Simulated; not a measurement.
# PbSe: levels at named points, part 2 of 2

Aim: the gap, band edges and levels at named points of PbSe.

unnamed code; DFT PBEsol, scalar-relativistic, plane waves, PAW. Steps at another level of theory say so in their titles or inputs.

## (4) Levels with HSE06

Input file input.yaml:

```yaml
crystal:
  lattice:
    - [0.0, 3.0515241166, 3.0515241166]
    - [3.0515241166, 0.0, 3.0515241166]
    - [3.0515241166, 3.0515241166, 0.0]
  atoms:
    - { symbol: Pb, position: [0.0, 0.0, 0.0] }
    - { symbol: Se, position: [0.5, 0.5, 0.5] }
basis:
  ecutwfc: 420
kpoints:
  mp_grid: { grid: [4, 4, 4] }
  band_path:
    path:
      - [0.0, 0.0, 0.0]
      - [0.5, 0.0, 0.5]
      - [0.625, 0.25, 0.625]
      - [0.375, 0.375, 0.75]
      - [0.5, 0.5, 0.5]
      - [0.5, 0.25, 0.75]
      - [0.0, 0.0, 0.5]
    npoints: 1
hamiltonian:
  xc: hse06
scf:
  occupations: { method: gaussian, width: 0.01 }
  n_extra_bands: 4
output:
  eigenvalues: true
```

Run with:

```bash
> dft run input.yaml --threads 2 --pin off --max-ram 5120MiB --backend cpu --events-out ev --progress --plain --runs-dir out
```

Standard output:

```text
Warning: RAYON_NUM_THREADS=2 ignored (pool sized by the plan → 2); use --threads N
scf.n_extra_bands = 4 over 15 filled bands (N_el = 30.0): the run solves 19 bands
Engine: dft, aarch64-unknown-linux-gnu
Pseudopotentials: kind: paw
Pseudopotential: Pb, paw, valence charge 14, recommended cutoff 420 eV (normal), Pb.paw
Pseudopotential: Se, paw, valence charge 16, recommended cutoff 420 eV (normal), Se.paw
Functional definition: HSE06
  parameter a = 0.25
  parameter omega = 0.11/bohr
  exchange = pbe_x - a*pbe_x_sr(omega) + a*exact_x_sr(omega)
  correlation = pbe_c
Crystal: 2 atoms, lattice volume = 56.830 Å³
Basis set: ecut = 420 eV, 1139 PW (Γ)
Bands: 19, of which v1, the nominal top of the filled ones, is band 15 counted from 1 (14 counted from 0)
Symmetry: 48 space group operations
Space group: Fm-3m (ITA 225), of the structure as read, at distance tolerance 3.8e-5 Å
k-points: 8 of 64
Non-local potential: Pb, projectors of the file, l = 0: 2, l = 1: 2, l = 2: 2, l = 3: 2
Non-local potential: Se, projectors of the file, l = 0: 2, l = 1: 2, l = 2: 3, l = 3: 1
PAW form: soft (Blöchl's): semilocal exchange-correlation on the pseudo side does not see the compensation charge
PAW frozen core: Pb, regenerated for the run's functional, and the local potential with it (the file was generated under x = pbe(κ = 0.804, μ = 0.2195149727645171), c = pbe(β = 0.06672455060314922))
PAW frozen core: Se, regenerated for the run's functional, and the local potential with it (the file was generated under x = pbe(κ = 0.804, μ = 0.2195149727645171), c = pbe(β = 0.06672455060314922))
PAW one-centre angular grid: Pb, 590 points (default); XC on 64 Gauss nodes
PAW one-centre angular grid: Se, 590 points (default); XC on 64 Gauss nodes
Initial density: superposition of atomic densities (neutral atoms: chi_scale 0, normalization atom), corrected by the library's trained network
Initial wavefunctions: pseudopotential atomic-orbital guess
Functional: x = pbe(κ = 0.804, μ = 0.2195149727645171), c = pbe(β = 0.06672455060314922), warm-up for x = pbe(κ = 0.804, μ = 0.2195149727645171) + 0.25 (exact − pbe) at short range (hse, ω = 0.20786987370883472 Å⁻¹), c = pbe(β = 0.06672455060314922); HSE06 as pw.x's `hse` composes it (authors' and Libxc's form: `xc: wpbeh`)
SCF iter   1: F=—  HF=-17376.584884 eV  |F-HF|=—  |Δ(HF+E_count)|=         —  Δρ=8.16e-4  dr2=2.71e-4  ethr=1.77e-3  ⟨swp⟩=8.0  Hψ=605  notcnv=0
preconditioner: auto → none  [insulator: Δε(μ)=0.256 eV  Ē_g=15.394 eV  σ=0.010 eV  W_gap=1.00  n_scr=14 (ndim 8)  ℏωp=22.0 eV  f_vac=0.019  D(μ)=0.00/eV (n_scr^D=0)]
SCF iter   2: F=—  HF=-17376.585192 eV  |F-HF|=—  |Δ(HF+E_count)|=   3.08e-4  Δρ=3.11e-4  dr2=5.81e-5  ethr=9.03e-7  ⟨swp⟩=4.5  Hψ=554  notcnv=0  defer=1
iter 3 solved again at ethr=1.53e-8 eV; its pass at ethr=1.94e-7 eV (dr2=4.59e-6 eV) is discarded
SCF iter   3: F=-17376.585222 eV  HF=-17376.585210 eV  |F-HF|=1.16e-5  |Δ(HF+E_count)|=   1.82e-5  Δρ=1.37e-4  dr2=4.70e-6  ethr=1.53e-8  ⟨swp⟩=2.5  Hψ=586  notcnv=0
SCF 1 stopped early in 3 iterations: F = -17376.585222 eV  dr2 = 4.70e-6
Initial density: handed on by an earlier stage of this run
Initial wavefunctions: those handed on with the density
Functional: x = pbe(κ = 0.804, μ = 0.2195149727645171) + 0.25 (exact − pbe) at short range (hse, ω = 0.20786987370883472 Å⁻¹), c = pbe(β = 0.06672455060314922); HSE06 as pw.x's `hse` composes it (authors' and Libxc's form: `xc: wpbeh`)
Exchange kernel: α = 0.2500, screened, ω = 0.2079 Å⁻¹, Wigner–Seitz truncation, v(0) = 1035.6407 eV·Å³, q-mesh 4×4×4, nearest image of the exchange supercell L = 17.26 Å, pair-density grid 18×18×18, without the augmentation charges, whose exchange is taken in its separable form by FFT convolution over the k-point mesh (sized by the pseudopotential files, 24×24×24 at the most), smooth part of the exact exchange by density-matrix convolution
Frozen-core exchange: fock
SCF iter   1: F=—  HF=-17381.726105 eV  |F-HF|=—  |Δ(HF+E_count)|=         —  Δρ=5.50e-3  dr2=1.61e-2  ethr=1.57e-7  ⟨swp⟩=7.5  Hψ=813  notcnv=0
preconditioner: auto → none  [insulator: Δε(μ)=0.650 eV  Ē_g=17.215 eV  σ=0.010 eV  W_gap=1.00  n_scr=14 (ndim 8)  ℏωp=22.0 eV  f_vac=0.019  D(μ)=0.00/eV (n_scr^D=0)]
SCF iter   2: F=—  HF=-17381.717247 eV  |F-HF|=—  |Δ(HF+E_count)|=   8.86e-3  Δρ=2.34e-3  dr2=3.32e-3  ethr=1.57e-7  ⟨swp⟩=4.6  Hψ=588  notcnv=0
SCF iter   3: F=—  HF=-17381.716810 eV  |F-HF|=—  |Δ(HF+E_count)|=   4.37e-4  Δρ=7.13e-4  dr2=9.57e-4  ethr=1.57e-7  ⟨swp⟩=4.0  Hψ=546  notcnv=0
SCF iter   4: F=—  HF=-17381.723099 eV  |F-HF|=—  |Δ(HF+E_count)|=   6.29e-3  Δρ=7.64e-4  dr2=3.13e-4  ethr=1.57e-7  ⟨swp⟩=4.4  Hψ=571  notcnv=0
SCF iter   5: F=—  HF=-17381.722993 eV  |F-HF|=—  |Δ(HF+E_count)|=   1.06e-4  Δρ=1.08e-4  dr2=1.30e-5  ethr=1.57e-7  ⟨swp⟩=3.8  Hψ=424  notcnv=0
SCF iter   6: F=-17381.723068 eV  HF=-17381.723069 eV  |F-HF|=1.17e-6  |Δ(HF+E_count)|=   7.63e-5  Δρ=7.39e-5  dr2=2.92e-6  ethr=1.27e-8  ⟨swp⟩=4.2  Hψ=430  notcnv=0
SCF 2 stopped early in 6 iterations: F = -17381.723068 eV  dr2 = 2.92e-6
hybrid outer 1: dexx = +6.971e-3 eV, tail = 4.85e-5 eV
Exchange kernel: α = 0.2500, screened, ω = 0.2079 Å⁻¹, Wigner–Seitz truncation, v(0) = 1035.6407 eV·Å³, q-mesh 4×4×4, nearest image of the exchange supercell L = 17.26 Å, pair-density grid 18×18×18, without the augmentation charges, whose exchange is taken in its separable form by FFT convolution over the k-point mesh (sized by the pseudopotential files, 24×24×24 at the most), smooth part of the exact exchange by density-matrix convolution
Frozen-core exchange: fock
SCF iter   1: F=—  HF=-17381.723102 eV  |F-HF|=—  |Δ(HF+E_count)|=         —  Δρ=4.39e-5  dr2=6.75e-7  ethr=8.08e-7  ⟨swp⟩=2.8  Hψ=313  notcnv=0
preconditioner: auto → none  [insulator: Δε(μ)=0.658 eV  Ē_g=17.195 eV  σ=0.010 eV  W_gap=1.00  n_scr=14 (ndim 8)  ℏωp=22.0 eV  f_vac=0.019  D(μ)=0.00/eV (n_scr^D=0)]
SCF iter   2: F=—  HF=-17381.723103 eV  |F-HF|=—  |Δ(HF+E_count)|=   8.41e-7  Δρ=2.53e-5  dr2=1.91e-7  ethr=2.01e-9  ⟨swp⟩=4.0  Hψ=496  notcnv=0
SCF iter   3: F=-17381.723103 eV  HF=-17381.723103 eV  |F-HF|=1.42e-9  |Δ(HF+E_count)|=  8.95e-10  Δρ=1.01e-5  dr2=8.03e-8  ethr=3.95e-10  ⟨swp⟩=2.0  Hψ=273  notcnv=0
SCF 3 converged in 3 iterations: F = -17381.723103 eV  dr2 = 8.03e-8
hybrid outer 2: dexx = +3.119e-7 eV, tail = 2.02e-7 eV, Δε = 2.12e-3 eV (about 2.52e-4 eV left of the loop's levels)
NSCF: frozen V_eff on 7 k-points
hybrid SCF converged: 2 outer / 9 inner (+3 warm-up), last move |dexx| = 3.12e-7 eV, tail = 2.02e-7 eV
Stability not checked: this state was not tested for a lower state beside it, because the functional holds exact exchange (a hybrid, or Hartree-Fock), whose exchange loop this test does not read (fock_operator; see scf.lower_state_search)
Free energy (F): -17381.723103 eV
Frozen-core exchange: fock
Harris-Foulkes:  -17381.723103 eV  (|F-HF|=1.42e-9)
Internal energy: -17381.723103 eV  (E = F + TS)
E sigma→0 (E₀):  -17381.723103 eV
Fermi energy:    9.250525 eV
--- Per-component energies (eV) ---
  E_band       = -493.003192
  E_kinetic    = 405.076332
  E_local      = -3513.251473  (includes V_loc(G=0)·N_el)
  E_nonlocal   = -246.520353
  E_hartree    = 1639.356845
  E_xc         = -260.129078
  E_vxc        = -185.260974  (∫ρ·V_xc dr)
  E_exx        = -99.599038  (= α·E_x^exact, valence–valence)
  E_paw        = -12285.201691  (= ΣΔE_a)
  E_vpaw       = -32.561998  (= ΣTr[D̂ρ^β])
  E_aug_tail   = -0.000514  (compensation charges beyond the density's cutoff)
  E_ewald      = -3020.714066
  E_core_change = -0.740068  (= ΣΔE_core)
  E_smearing   = -0.000000  (= −TS)
  E_closure    = -0.000000  (closes the sum)
  Σ components = -17381.723103   (vs F -17381.723103, Δ=0.00e0)
--- Band table (eV; the first three rows and the last of 8) ---
  k-point 0: bands = ["-42.2695", "-42.2695", "-42.2656", "-42.2656", "-42.2656", "-9.7684", "-9.7684", "-9.7585", "-9.7585", "-9.7585", "-6.2099", "2.2854", "6.6600", "6.6600", "6.6600", "14.3946", "14.3946", "14.3946", "16.0312"]
  k-point 1: bands = ["-42.2695", "-42.2695", "-42.2656", "-42.2656", "-42.2656", "-9.7824", "-9.7824", "-9.7571", "-9.7428", "-9.7428", "-5.7105", "0.6969", "6.8350", "6.8350", "7.7608", "11.5589", "12.3595", "12.3595", "16.0587"]
  k-point 2: bands = ["-42.2695", "-42.2695", "-42.2656", "-42.2656", "-42.2656", "-9.7973", "-9.7973", "-9.7565", "-9.7261", "-9.7261", "-5.0043", "-0.7741", "7.0898", "7.0898", "8.9214", "9.5797", "11.0335", "11.0335", "18.2312"]
  k-point 7: bands = ["-42.2695", "-42.2695", "-42.2656", "-42.2656", "-42.2655", "-9.8729", "-9.7725", "-9.7460", "-9.7460", "-9.7124", "-4.5405", "0.1923", "4.0511", "4.0511", "7.9298", "11.2962", "14.5522", "14.5522", "17.4690"]
```

It took 23 s on 2 threads of Arm Neoverse V2, shared host; peak memory 0.83 GiB.

Levels at named points, in eV from the top of the last band filled by count:

| point | band 13 | band 14 | band 15 | band 16 | band 17 | band 18 |
| --- | --- | --- | --- | --- | --- | --- |
| Γ | -2.26 | -2.26 | -2.26 | 5.47 | 5.47 | 5.47 |
| X | -5.72 | -3.76 | -3.76 | 4.09 | 6.47 | 6.47 |
| U | -5.26 | -3.19 | -2.71 | 3.96 | 4.66 | 6.24 |
| K | -5.26 | -3.19 | -2.71 | 3.96 | 4.66 | 6.24 |
| L | -1.83 | -1.83 | 0.00 | 0.66 | 2.11 | 2.11 |
| W | -4.87 | -4.87 | -0.99 | 2.37 | 5.63 | 5.63 |
| top* | -1.83 | -1.83 | 0.00 | 0.66 | 2.11 | 2.11 |

* Points where the relaxation's level has its edges, typed into the path; another level's edges can lie beside them.

## (5) All levels side by side

```csv
level,k mesh,gap (eV),least direct gap (eV),top at,bottom at,CPU time (s)
PBEsol on the hybrid's mesh,4×4×4,0.17,0.17,L,L,1.3
HSE06,4×4×4,0.66,0.66,L,L,43
```

Gaps are by band count over the mesh and the named points; a gap of 0 means that the bands overlap or touch.

## (6) Results

The summary covers parts 1 to 2.

| quantity | value |
| --- | --- |
| gap, HSE06 | 0.66 eV, direct |

In words: At HSE06 the gap is 0.66 eV, from L to L. A measured gap of PbSe is 0.15 eV (direct; 4.2 K; a printed reference work, monograph); the calculated 0.66 eV misses it by +0.51 eV. 2 values of this kind are on record (0.15 to 0.28 eV); this one was drawn at random. Spin-orbit coupling is left out, which matters for the bands of Pb.
